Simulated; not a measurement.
# CH4S: geometry optimisation in Python

Aim: a geometry optimisation, for CH4S, run from a script. SMILES: CS.

All numbers are computed with the Python package of the program. Level of theory: r2SCAN/def2-SVP.

## (1) The structure

Bond lengths: C1–S2 1.804 Å, C1–H3 1.093 Å, C1–H4 1.093 Å, C1–H5 1.093 Å, S2–H6 1.341 Å. Angles: C1–S2–H6 96.6°, S2–C1–H3 109.9°, S2–C1–H4 109.9°, S2–C1–H5 109.9°, H3–C1–H4 109.1°, H3–C1–H5 109.0°, H4–C1–H5 109.1°.

No structure file is read: the coordinates are typed or built in the script.

## (2) Script

Input file run_opt.py:

```python
# -*- coding: utf-8 -*-
import itertools
import warnings

import dft as az
from ase.data import atomic_numbers, covalent_radii
import numpy as np
from rdkit import Chem
from rdkit.Chem import AllChem

warnings.simplefilter('ignore', az.DeckWarning)

rd = Chem.AddHs(Chem.MolFromSmiles('CS'))
AllChem.EmbedMolecule(rd, randomSeed=397)
AllChem.UFFOptimizeMolecule(rd)
geometry = az.Crystal.molecule()
for atom, xyz in zip(rd.GetAtoms(), rd.GetConformer().GetPositions()):
    geometry = geometry.atom(atom.GetSymbol(), xyz.round(5).tolist())

job = geometry.calculation().basis(gaussian='def2-SVP').functional('r2scan')
symbols = [site.symbol for site in geometry.cartesian_sites]
start = np.array([site.position_ang for site in geometry.cartesian_sites], dtype=float)
def progress(event):
    if event['event'] == 'relax_step':
        row = event['data']
        print(f'step {row["step"]:3d}  E = {row["lagrangian_ev"]:.6f} eV  largest force component {row["allowed_force_max_ev_ang"]:.4f} eV/A')


data = job.relax(force_tolerance=0.01).session().plan().execute(on_event=progress).report
end = np.array(data['positions_ang'])

for key in ('converged', 'free_energy_ev', 'reference_energy_ev', 'n_frozen', 'n_occupied', 'n_virtual'):
    print(f'{key:22s} {data[key]}')

radius = [covalent_radii[atomic_numbers[s]] for s in symbols]
span = lambda where, i, j: np.linalg.norm(where[i] - where[j])
bonded = [(i, j) for i, j in itertools.combinations(range(len(symbols)), 2) if min(span(start, i, j), span(end, i, j)) < 1.2 * (radius[i] + radius[j])]
print('pair        before    after (A)')
for i, j in bonded:
    print(f'{symbols[i]}{i}-{symbols[j]}{j}'.ljust(10), f'{span(start, i, j):8.4f} {span(end, i, j):8.4f}')
for first, second in list(itertools.combinations(bonded, 2)):
    shared = set(first) & set(second)
    if shared and symbols[(j := shared.pop())] != 'H':
        i, k = sorted((set(first) | set(second)) - {j})
        u, v = end[i] - end[j], end[k] - end[j]
        angle = np.degrees(np.arccos(np.clip(u @ v / np.linalg.norm(u) / np.linalg.norm(v), -1, 1)))
        print(f'final angle {symbols[i]}{i}-{symbols[j]}{j}-{symbols[k]}{k}: {angle:.2f} deg')
```

## (3) The input behind the calls

The engine receives this input:

```yaml
crystal:
  periodic: [false, false, false]
  atoms:
    - { symbol: C, position_ang: [-0.48896, 0.01144, -0.01697] }
    - { symbol: S, position_ang: [1.0914, -0.86993, -0.15591] }
    - { symbol: H, position_ang: [-0.52269, 0.83499, -0.75988] }
    - { symbol: H, position_ang: [-0.59342, 0.42987, 1.00543] }
    - { symbol: H, position_ang: [-1.3224, -0.69416, -0.21229] }
    - { symbol: H, position_ang: [1.83607, 0.28779, 0.13962] }
basis:
  gaussian:
    orbitals: def2-SVP
hamiltonian:
  xc: r2scan
relax:
  f_tol: 0.01
```

## (4) Launch

Launch:

```sh
python run_opt.py
```

Q: Predict the main results. Wanted: total energy; dipole moment; moves of the relaxation; energy gained; last largest force component.

The runs gave:

```
                    quantity           value
                total energy  -11931.8196 eV
               dipole moment          1.63 D
     moves of the relaxation               3
               energy gained        0.069 eV
last largest force component     0.0080 eV/Å
```

After 3 moves the largest shift is 0.088 Å, of atom 6 (H). Measured dipole moment of CH4S: 1.52 D (NIST CCCBDB Release 22 (SRD 101), experimental dipoles). This calculation gives 1.63 D (+7.0 %). The end point is the stationary point reached from this start; no frequency run checks that it is a minimum, and the basis set is modest.

**Sources of the measured values.**

The best-established values are the rotational constants of the main isotopologue, CH₃³²SH, from a global fit to the torsional states vₜ = 0, 1 and 2: A = 3.4279249 ± 0.0000017, B = 0.4320294 ± 0.0000032 and C = 0.4132203 ± 0.0000021 cm⁻¹ [1]. The work includes millimetre and submillimetre spectra of the gas, taken at room temperature and 20–40 µbar [1]. The constants belong to the rho-axis system, so calculated principal-axis values of A and B must be transformed before comparison; C is unaffected by that rotation.

The same fit gives the threefold term of the methyl torsional barrier as V₃ = 441.69136 ± 0.00024 cm⁻¹, and an earlier fit printed beside it is lower by about 0.25 cm⁻¹ [1]. A compiled value is 443.029 ± 0.07 cm⁻¹ [2]. These differences exceed the fitting errors, perhaps because V₃ depends on the other terms in the torsional model.

Reference works give a first ionisation potential of 9.440 ± 0.005 eV [3], a proton affinity of 773.4 kJ/mol [6] and a total dipole moment of 1.52 D [7]. The standard enthalpy of formation of the gas is listed as −22.34 [4] and −22.3 kJ/mol [5], which agree within rounding. Relative to a static calculation, zero-point motion lowers the proton affinity by roughly 20 kJ/mol and normally leaves B and C slightly below their equilibrium values.

The compiled bond lengths are old microwave results: C–S 1.8170 ± 0.0002 Å and S–H 1.3298 ± 0.004 Å [9]. The narrow C–S uncertainty does not cover the difference between effective and equilibrium structures. The C–H length of 1.1045 ± 0.002 Å [9] is doubtful, being longer than is usual for a methyl C–H bond. Also doubtful for the free molecule is the methyl proton shift of 2.00 ppm [8], since such shifts are commonly tabulated for solutions.

Sources

[1] "Rotational spectroscopy of methyl mercaptan CH$_3$$^{32}$SH at millimeter and submillimeter wavelengths" (2019, arXiv:1908.07790)
[2] a printed reference work, on internal rotation barriers of small gas-phase molecules
[3] a printed reference work, on ionization potentials of molecular species
[4] a printed reference work, on thermodynamic data of sulfur compounds
[5] a printed reference work, on standard thermodynamic properties of carbon compounds
[6] a printed reference work, on gas-phase proton affinities of small molecules
[7] a printed reference work, on selected electric dipole moments of small molecules
[8] a printed reference work, on organic acidities, proton shifts and infrared bands
[9] a printed reference work, on bond lengths and angles of small carbon compounds

NIST CCCBDB Release 22 (SRD 101), experimental dipoles reports, for the gas of CH4S: dipole moment 1.52 D.

Run times: of two timed runs behind this (inputs of 6 atoms), the shorter took 8 s of wall time and the longer 8.5 s, on one thread of Arm Neoverse V2. The hosts were shared, and the program was a development build.
